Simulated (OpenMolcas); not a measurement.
# HNO2 (nitrous acid): levels of theory compared

We compute a comparison of 6 runs (B2PLYP/STO-3G, B3LYP/STO-3G, M06-2X/STO-3G, UPBE/STO-3G, r2SCAN/STO-3G, MP2/STO-3G) of HNO2 (nitrous acid). 

Program for the calculation: OpenMolcas 26.06.

2 further runs of the same task are left out: 1 for a known fault of the program, 1 set aside as unsound or not needed.

**What is known from experiment.**

Nitrous acid has planar trans and cis conformers, which need separate calculations. For the ideal gas at 0 K, a reference work gives formation enthalpies from the elements of $-17.37 \pm 0.32$ kcal/mol (trans) and $-16.85 \pm 0.32$ kcal/mol (cis) [1]. Another compilation gives $-78.66$ and $-76.57$ kJ/mol, respectively, for the gas [2]; these fit room temperature rather than 0 K, since the thermal shift makes the formation enthalpy more negative by roughly 6 kJ/mol. Both place trans lower, by $0.52$ kcal/mol [1] and $2.09$ kJ/mol [2]. Zero-point energy makes the 0 K formation enthalpies less negative than static reaction energies, by roughly 5 kcal/mol. The total dipole moment of the gas-phase cis conformer is compiled as $1.423$ D [4].

Infrared spectra were taken at 11 K in solid argon, on material sublimed from electron-irradiated ice and redeposited with the argon; both conformers were identified by comparison with literature band positions [3]. The trans lines include the O–H stretch at $3568.4$ cm$^{-1}$, the N=O stretch at $1688.1$ cm$^{-1}$ and, as the lower member of a close pair, the N–O–H bend at $1263.8$ cm$^{-1}$ [3]. For cis, the N=O stretch lies at $1632.8$ cm$^{-1}$ and the N–O stretch at $850.2$ cm$^{-1}$ [3]. These are anharmonic fundamentals of a molecule held in a matrix. A harmonic calculation should place the O–H stretch higher, by roughly 200 cm$^{-1}$, mostly through anharmonicity, with a smaller contribution from the lowering of this mode by argon.

Sources

[1] a printed reference work, on enthalpies of formation of small gas molecules
[2] a printed reference work, on thermochemical data and chemical exergy of inorganic compounds
[3] "VIZSLA -- Versatile Ice Zigzag Sublimation Setup for Laboratory Astrochemistry" (2021, arXiv:2107.00445)
[4] a printed reference work, on electric dipole moments of small molecules

This is context; the session makes no direct comparison.

## (1) Starting point

HNO2: 4 atoms, total charge 0, spin state singlet. As SMILES, `O=NO`. The N2–O3 distance was set to 1.747 Å, away from the relaxed value.

Bond lengths: O1–N2 1.162 Å, O3–H4 0.967 Å. A long bond or contact: N2–O3 1.747 Å.

## (2) The energy at B2PLYP/STO-3G (run 1)

mol.input reads:

```
&GATEWAY
 BasLib = $CurrDir
 Coord
 4
 angstrom
 O        0.584360      -0.166298       1.654778
 N        0.490860      -0.632928       0.594888
 O       -0.362650       0.434660      -0.492650
 H       -0.371140      -0.062490      -1.321980
 Basis = STO-3G
 Group = NoSym

&SEWARD
 GridInput
 Grid=UltraFine
 End of Grid

&SCF
 KSDFT = B2PLYP_SCF
 Thresholds = 1e-10 1e-07 1e-07 1e-05
 PrOrbitals = 1 1

&MBPT2
 Frozen = 3
```

The basis set STO-3G is read from a file made from the Basis Set Exchange's data (not shown).

Started as:

```sh
export MOLCAS_MEM=1860
pymolcas mol.input > mol.log
```

Standard output:

```text
--- Start Module: gateway ---
[...]
--- Stop Module: gateway /rc=_RC_ALL_IS_WELL_ ---
[...]
      Basis functions           16
[...]
--- Start Module: scf ---
[...]
       Convergence after  15 Iterations
[...]
::    Total KS-DFT energy                            -202.5161069336
[...]
      Total spin, S                                     0.0000000000
[...]
      Total electronic charge=   24.000000
      Total            charge=   -0.000000
[...]
      Dipole Moment (debye):
      Origin of the operator (angstrom)=    0.2137   -0.0986    0.5444
                   X=  2.1461E-01               Y= -7.4303E-01               Z= -4.9157E-01           Total=  9.1640E-01
      Quadrupole Moment (debye*angstrom):
[...]
--- Stop Module: scf /rc=_RC_ALL_IS_WELL_ ---
[...]
--- Start Module: mbpt2 ---
[...]
 ###    WARNING: MP2 implementation intended for RHF references only         ###
 ###############################################################################
MBPT2 WARNING: Reference function according to RunFile:KS-DFT
I'll assume you know what you're doing and continue
WARNING!
Default frozen orbitals as non valence orbitals is overwritten by user input.
Default values:   3
[...]
       Reference weight ( Cref**2 )         =        0.80880
::    Total MBPT2 energy                             -202.8043704656
[...]
      Total MBPT2 calculations                           0.04      0.04
--- Stop Module: mbpt2 /rc=_RC_ALL_IS_WELL_ ---
[...]
```

Wall time 4.2 s (1 thread of Arm Neoverse V1, shared host); peak memory 0.37 GiB.

## (3) A single-point energy at B3LYP/STO-3G (run 2)

mol.input reads:

```
&GATEWAY
 BASLIB=$CurrDir
 COORD
 4
 angstrom
 O        0.584360      -0.166298       1.654778
 N        0.490860      -0.632928       0.594888
 O       -0.362650       0.434660      -0.492650
 H       -0.371140      -0.062490      -1.321980
 BASIS=STO-3G
 GROUP=NoSym

&SEWARD
 GRIDINPUT
 Grid=UltraFine
 End of Grid

&SCF
 KSDFT=B3LYP
 THRESHOLDS=1e-10 1e-07 1e-07 1e-05
 PRORBITALS=1 1
```

The basis set STO-3G is read from a file made from the Basis Set Exchange's data (not shown).

Started as:

```sh
export MOLCAS_MEM=1860
pymolcas mol.input > mol.log
```

Standard output:

```text
--- Start Module: gateway ---
[...]
--- Stop Module: gateway /rc=_RC_ALL_IS_WELL_ ---
--- Start Module: seward ---
[...]
      Basis functions           16
--- Stop Module: seward /rc=_RC_ALL_IS_WELL_ ---
--- Start Module: scf ---
[...]
       Convergence after  15 Iterations
[...]
::    Total KS-DFT energy                            -202.8503961544
[...]
      Total spin, S                                     0.0000000000
[...]
      Total electronic charge=   24.000000
      Total            charge=   -0.000000
[...]
      Dipole Moment (debye):
      Origin of the operator (angstrom)=    0.2137   -0.0986    0.5444
                   X=  1.3498E-01               Y= -6.2269E-01               Z= -5.5961E-01           Total=  8.4801E-01
      Quadrupole Moment (debye*angstrom):
[...]
--- Stop Module: scf /rc=_RC_ALL_IS_WELL_ ---
[...]
```

It took 4.8 s on 1 thread of Arm Neoverse V1, shared host; peak memory 0.37 GiB.

Runs 3 to 5 aren't shown in full; the table further down has their settings and results.

## (4) A single-point energy at MP2/STO-3G (run 6)

mol.input reads:

```
&GATEWAY
  BasLib=$CurrDir
  Coord
  4
  angstrom
  O        0.584360      -0.166298       1.654778
  N        0.490860      -0.632928       0.594888
  O       -0.362650       0.434660      -0.492650
  H       -0.371140      -0.062490      -1.321980
  Basis=STO-3G
  Group=NoSym

&SEWARD

&SCF
  Thresholds=1e-10 1e-07 1e-07 1e-05
  PrOrbitals=1 1

&MBPT2
  Frozen=3
```

The basis set STO-3G is read from a file made from the Basis Set Exchange's data (not shown).

Started as:

```sh
export MOLCAS_MEM=1860
pymolcas mol.input > mol.log
```

Standard output:

```text
--- Start Module: gateway ---
[...]
--- Stop Module: gateway /rc=_RC_ALL_IS_WELL_ ---
[...]
      Basis functions           16
[...]
--- Start Module: scf ---
[...]
       Convergence after  15 Iterations
[...]
::    Total SCF energy                               -201.8495959568
[...]
      Total spin, S                                     0.0000000000
[...]
      Total electronic charge=   24.000000
      Total            charge=   -0.000000
[...]
      Dipole Moment (debye):
      Origin of the operator (angstrom)=    0.2137   -0.0986    0.5444
                   X=  1.9151E-01               Y= -7.8247E-01               Z= -6.3117E-01           Total=  1.0234E+00
      Quadrupole Moment (debye*angstrom):
[...]
--- Stop Module: scf /rc=_RC_ALL_IS_WELL_ ---
--- Start Module: mbpt2 ---
[...]
WARNING!
Default frozen orbitals as non valence orbitals is overwritten by user input.
Default values:   3
[...]
       Reference weight ( Cref**2 )         =        0.90361
::    Total MBPT2 energy                             -202.0432802824
[...]
      Total MBPT2 calculations                           0.04      0.04
--- Stop Module: mbpt2 /rc=_RC_ALL_IS_WELL_ ---
[...]
```

Run time: 1.7 s. Hardware: 1 thread of Arm Neoverse V1, shared host; peak memory 0.37 GiB.

## (5) Overview of the runs

```tsv
run	level	frozen core orbitals	scramble	energy (Eh)	dipole moment (D) of the reference	HOMO energy (eV)	LUMO energy (eV)	wall time
1	B2PLYP/STO-3G	3	–	-202.593938	0.92	-5.76	2.09	4.2 s
2	B3LYP/STO-3G	–	–	-202.850396	0.85	-4.21	0.02	4.8 s
3	M06-2X/STO-3G	–	–	-202.839690	0.89	-5.81	1.66	4.8 s
4	UPBE/STO-3G	–	0.25	-202.679506	0.84	-2.92	-0.56	7.5 s
5	r2SCAN/STO-3G	–	–	-202.813389	0.87	-3.33	-0.71	6.3 s
6	MP2/STO-3G	3	–	-202.043280	1.02	-7.97	5.65	1.7 s
```

## (6) What came out

| quantity | value |
| --- | --- |
| run 6: total energy | -202.04328 Eh |
| run 6: dipole moment (mean-field density) | 1.02 D |
| run 6: HOMO energy (Hartree–Fock orbitals) | -7.97 eV |
| run 6: LUMO energy (Hartree–Fock orbitals) | 5.65 eV |
| run 6: HOMO–LUMO gap (Hartree–Fock orbitals) | 13.61 eV |
| run 6: correlation energy (3 core orbitals frozen) | -193.7 mEh |

Over runs 1, 2, 3, 4, 5 the dipole moment (its size) runs from 0.84 D (UPBE/STO-3G) to 0.92 D (B2PLYP/STO-3G). A double hybrid's value is that of its SCF part. Over runs 1, 2, 3, 4, 5 the HOMO–LUMO gap runs from 2.36 eV (UPBE/STO-3G) to 7.85 eV (B2PLYP/STO-3G). For B2PLYP the log adds the whole second-order term; the table takes 0.27 of it, as the functional is defined. Totals of different functionals can't be ranked against each other. In runs 1, 2, 3, 4, 5, 6 the basis is minimal, so the values are rough. All runs together took 29 s, the longest 7.5 s.
